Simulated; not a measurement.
**CH2F2: composite energy at a relaxed geometry in Python**

The task is a composite energy at a relaxed geometry, for CH2F2. SMILES: FCF.

Computed with an electronic-structure code, driven from Python. The levels of theory stand in the script.

## 1. The structure

Bond lengths: F1–C2 1.314 Å, C2–F3 1.323 Å, C2–H4 1.072 Å, C2–H5 1.099 Å. Angles: F1–C2–F3 104.8°, F1–C2–H4 113.0°, F1–C2–H5 112.4°, F3–C2–H4 106.8°, F3–C2–H5 109.9°, H4–C2–H5 109.7°.

The script holds or builds the structure itself.

## 2. Script

composite_ch2f2.py reads:

```python
# -*- coding: utf-8 -*-
"""Relax CH2F2 cheaply, then refine its energy."""

import itertools

import dft as az
from ase.data import atomic_numbers, covalent_radii
import numpy as np

molecule = (
    az.Crystal.molecule()
    .atom("F", (-1.0268, 0.1849, 0.7304))
    .atom("C", (-0.0115, -0.0118, -0.0803))
    .atom("F", (1.0292, -0.188, 0.7171))
    .atom("H", (-0.1083, -0.9054, -0.6651))
    .atom("H", (0.1673, 0.8467, -0.7435))
)

setup = molecule.calculation().basis(gaussian="def2-SVP").functional("PBE0", dispersion="d4")
symbols = [site.symbol for site in molecule.cartesian_sites]
start = np.array([site.position_ang for site in molecule.cartesian_sites], dtype=float)
report = setup.relax(force_tolerance=0.01).run(threads=1, backend="cpu").report
end = np.array(report["positions_ang"])
# pairs closer than 1.2 times the sum of covalent radii, before or after
radius = [covalent_radii[atomic_numbers[s]] for s in symbols]
span = lambda where, i, j: np.linalg.norm(where[i] - where[j])
bonded = [(i, j) for i, j in itertools.combinations(range(len(symbols)), 2) if min(span(start, i, j), span(end, i, j)) < 1.2 * (radius[i] + radius[j])]
print("pair        before    after (A)")
for i, j in bonded:
    print(f"{symbols[i]}{i}-{symbols[j]}{j}".ljust(10), f"{span(start, i, j):8.4f} {span(end, i, j):8.4f}")
for first, second in list(itertools.combinations(bonded, 2)):
    shared = set(first) & set(second)
    if shared and symbols[(j := shared.pop())] != "H":
        i, k = sorted((set(first) | set(second)) - {j})
        u, v = end[i] - end[j], end[k] - end[j]
        angle = np.degrees(np.arccos(np.clip(u @ v / np.linalg.norm(u) / np.linalg.norm(v), -1, 1)))
        print(f"final angle {symbols[i]}{i}-{symbols[j]}{j}-{symbols[k]}{k}: {angle:.2f} deg")

minimum = az.Crystal.molecule()
for symbol, place in zip(symbols, end):
    minimum = minimum.atom(symbol, place.tolist())
at_minimum = minimum.calculation()
# MP2 extrapolated to the basis limit, plus the small-basis difference CCSD(T) - MP2
level = lambda method, basis: at_minimum.basis(gaussian=basis).correlation(method).run(threads=1, backend="cpu").report
small, large, cluster = level("mp2", "cc-pVDZ"), level("mp2", "cc-pVTZ"), level("ccsd_t", "cc-pVDZ")
corr = lambda each: (each["free_energy_ev"] - each["reference_energy_ev"]) / 27.211386246
mp2_limit = (27 * corr(large) - 8 * corr(small)) / 19
pieces = {"HF / cc-pVTZ": large["reference_energy_ev"] / 27.211386246, "MP2 correlation, DZ-TZ limit": mp2_limit, "CCSD(T) - MP2 / cc-pVDZ": corr(cluster) - corr(small)}
for name, value in pieces.items():
    print(f"{name:32s} {value:14.6f} Ha")
print(f"{'sum':32s} {sum(pieces.values()):14.6f} Ha")
print("T1 diagnostic", round(cluster["correlation"]["coupled_cluster"]["t1_diagnostic"], 4))
```

## 3. What the engine is handed

The engine receives this input (first run):

```yaml
crystal:
  periodic: [false, false, false]
  atoms:
    - { symbol: F, position_ang: [-1.0268, 0.1849, 0.7304] }
    - { symbol: C, position_ang: [-0.0115, -0.0118, -0.0803] }
    - { symbol: F, position_ang: [1.0292, -0.188, 0.7171] }
    - { symbol: H, position_ang: [-0.1083, -0.9054, -0.6651] }
    - { symbol: H, position_ang: [0.1673, 0.8467, -0.7435] }
basis:
  gaussian:
    orbitals: def2-SVP
hamiltonian:
  xc: pbe0
  dispersion: d4
relax:
  f_tol: 0.01
```

## 4. Launch

Started as:

```console
$ python composite_ch2f2.py
```

Without the output at hand: what should come out? Wanted: T1 diagnostic; composite energy.

As calculated:

| quantity | value |
| --- | --- |
| T1 diagnostic | 0.0106 |
| composite energy | -238.763543 Ha |
| runs compared | 3 |

All 3 runs converged (11 to 17 cycles). A T1 diagnostic under about 0.02 supports a single-reference treatment, as here. The relaxed geometry gives a rotational constant C of 0.31222 cm⁻¹ for the commonest isotopes; measured is 0.309 cm⁻¹ (a printed reference work, data compilation), a miss of +1.0 %. Ground-state constants hold zero-point motion. Run 0: The relaxation took 4 moves; the largest shift is 0.060 Å, of atom 3 (F). Caveats:
- The sum leaves out core correlation, relativity, the Hartree-Fock basis error and zero-point energy; a DZ-TZ extrapolation is rough.
- Inner cores stay frozen, so this is valence correlation.
- An extrapolation from small basis sets is rough.

**Sources of the measured values.**

Difluoromethane is a near-prolate asymmetric top, and its rotational constants are A = 1.639, B = 0.354 and C = 0.309 cm⁻¹ [4]. Compiled values of the gas-phase electric dipole moment are 1.97 D [8], 1.978 D [9] and 6.54 × 10⁻³⁰ C m [7]; the last is an older value and, once converted, slightly below the other two.

Three ground-state vibrational wavenumbers come from an older compilation: 1508 cm⁻¹ for the CH₂ deformation ν₂, 1079 cm⁻¹ for the C–F stretch ν₃ and 532 cm⁻¹ for the CF₂ deformation ν₄ [12]. The ν₃ value is unusual, since this fundamental is normally placed near 1110 cm⁻¹.

The standard enthalpy of formation of the gas is given as −452.2 kJ/mol [5] and −452.3 kJ/mol [6]. An older compiled value, −106.3 kcal/mol [2], is less negative by about 7 kJ/mol. The atomization enthalpy of 420.1 kcal/mol [2] probably rests on that older value and would then be slightly too low. A static calculation leaves out the zero-point energy, roughly 20 kcal/mol, and so gives a larger atomization energy than the measured enthalpy.

The first ionisation energy is 12.71 eV [10]. Dissociative photoionization to CHF₂⁺ and a hydrogen atom has a 0 K onset of 13.060 ± 0.015 eV [1]. The C 1s binding energy, from X-ray photoelectron spectroscopy of the gas, is 296.4 ± 0.2 eV [3].

In the vacuum-ultraviolet absorption spectrum, the first band is centred on 9.28 eV, a value quoted from earlier work that compared absorption with fluorescence [11]. The second band, recorded with synchrotron radiation on commercial gas at room temperature, is most intense at 10.285 eV, above its apparent onset; it is assigned to a Rydberg state with n = 3, whereas the first band is described as largely valence in character [11]. In a reanalysed earlier spectrum, a peak at 11.732 eV is assigned, with the help of a calculation, to the 3¹B₁ valence state, which accounts for some of the peaks in the third band but not for its whole range [11]. The most intense band of the spectrum, also from earlier data, is about 2 eV wide with a broad maximum near 15.7 eV; it overlaps the band before it and is held to contain both valence and Rydberg states, so the maximum is not the energy of a single transition [11].

Sources

[1] a printed reference work, on dissociative photoionization thermochemistry of fluorinated ethenes
[2] a printed reference work, on atomization energies and formation heats of organic molecules
[3] a printed reference work, on core-level binding energies of small gas molecules
[4] a printed reference work, on rotational constants, vibrational frequencies and rotation barriers of molecules
[5] a printed reference work, on standard thermodynamic properties of carbon compounds
[6] a printed reference work, on standard thermodynamic properties of chemical substances
[7] a printed reference work, on molecular polarisabilities and hyperpolarisabilities of small molecules
[8] a printed reference work, on gas-phase electric dipole moments of small molecules
[9] a printed reference work, on electric dipole moments of small molecules
[10] a printed reference work, on gas-phase proton affinities and ionisation energies
[11] "The valence and Rydberg states of difluoromethane: A combined experimental vacuum ultraviolet spectrum absorption and theoretical study by ab initio configuration interaction and density functional computations" (2023, arXiv:2307.13354)
[12] a printed reference work, on photoelectron spectra of fluoromethanes and halogenated ethane

From a printed reference work, data compilation, for the gas of CH2F2: rotational constant 0.309 cm⁻¹.

Time and hardware: 5 timed runs behind this (inputs of 5 atoms) took 0.17 to 6.5 s of wall time each (median 0.73 s), on one thread of Arm Neoverse V2. The hosts were shared with other jobs. The program was a development build.
